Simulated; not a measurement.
# SnTe (Fm-3m): single point from an input typed as a dict

A script is to give a single point from an input typed as a dict; the system is SnTe (Fm-3m).

The COD entry's cell or inner coordinates are ideal or old and differ from later refinements, so a difference from it is no clean test against experiment.

Computed with an electronic-structure code, driven from Python. Level of theory: DFT PBE, plane waves, PAW.

## Step 1: Starting point

The structure is cubic, space group Fm-3m (No. 225). Conventional cell: a = 6.302 Å, b = 6.302 Å, c = 6.302 Å, α = 90.00°, β = 90.00°, γ = 90.00°. Around Sn (site symmetry m-3m) lie 6 Te at 3.15 Å. Around Te (site symmetry m-3m) lie 6 Sn at 3.15 Å.

The script holds or builds the structure itself.

## Step 2: Script

Input file snte_deck.py:

```python
import dft as az
import pandas as pd

deck = {
    'crystal': {
        'lattice': [[0.0, 3.15085, 3.15085], [3.15085, 0.0, 3.15085], [3.15085, 3.15085, 0.0]],
        'atoms': [
            {'symbol': 'Sn', 'position': [0.0, 0.0, 0.0]},
            {'symbol': 'Te', 'position': [0.5, 0.5, 0.5]},
        ],
    },
    'kpoints': {'mp_grid': {'grid': [5, 5, 5]}},
    'hamiltonian': {'xc': 'pbe'},
    'scf': {'occupations': {'method': 'fixed'}},
    'output': {'forces': True},
}

outcome = az.Session.from_dict(deck).plan(threads=1).execute()
r = outcome.report

for key in ('converged', 'n_iterations', 'n_electrons', 'n_kpoints', 'n_pw', 'n_symmetry_ops', 'free_energy_ev', 'fermi_energy_ev'):
    print(f'{key:18s} {r[key]}')

table = pd.DataFrame(r['forces_ev_ang'], columns=['fx', 'fy', 'fz'])
table.insert(0, 'atom', [site['symbol'] for site in r['lattice']['sites']])
print(table.round(4).to_string())

print('energy terms (eV)')
for term, value in r['components'].items():
    if abs(value) > 1e-9:
        print(f'  {term:26s} {value:16.5f}')
```

## Step 3: The run

On the command line:

```
> python snte_deck.py
```

Without the output at hand: what should come out? Wanted: free energy; gap on the mesh; largest force.

**Answer**, as computed:

| quantity | value |
| --- | --- |
| free energy | -13004.7290 eV (-6502.3645 eV/atom) |
| gap on the mesh | 0.92 eV |
| largest force | 0.000 eV/Å |

In words: On the mesh the gap is 0.92 eV; the true edges may lie between its points. Against the measured gap of SnTe, 0.18 eV (direct; 300 K; a printed reference work, textbook), the calculated 0.92 eV is off by +411.2 %. No excitons or temperature enter the calculation. All forces vanish by symmetry. The energy terms are those on the plane-wave grid, with the one-centre PAW part apart; e_band, e_vxc and e_vpaw aren't summands of the total. The Fermi level of a run with fixed occupations marks the highest occupied state on its mesh, not mid-gap. Only differences from the Fermi energy are physical; the zero of the scale is a convention. Of the deposited cell: the entry's cell lengths or inner coordinates differ somewhat from later room-temperature determinations. Gaps and levels are Kohn-Sham values on a finite set of k-points, without spin-orbit coupling.

**Sources of the measured values.**

From a printed reference work, textbook, for a bulk crystal of SnTe at 300 K: band gap 0.18 eV (direct).

Of two timed runs behind this (inputs of 2 atoms), the shorter took 0.73 s of wall time and the longer 1.2 s, on one thread of Arm Neoverse V2. The hosts were shared with other jobs. The program was a development build.
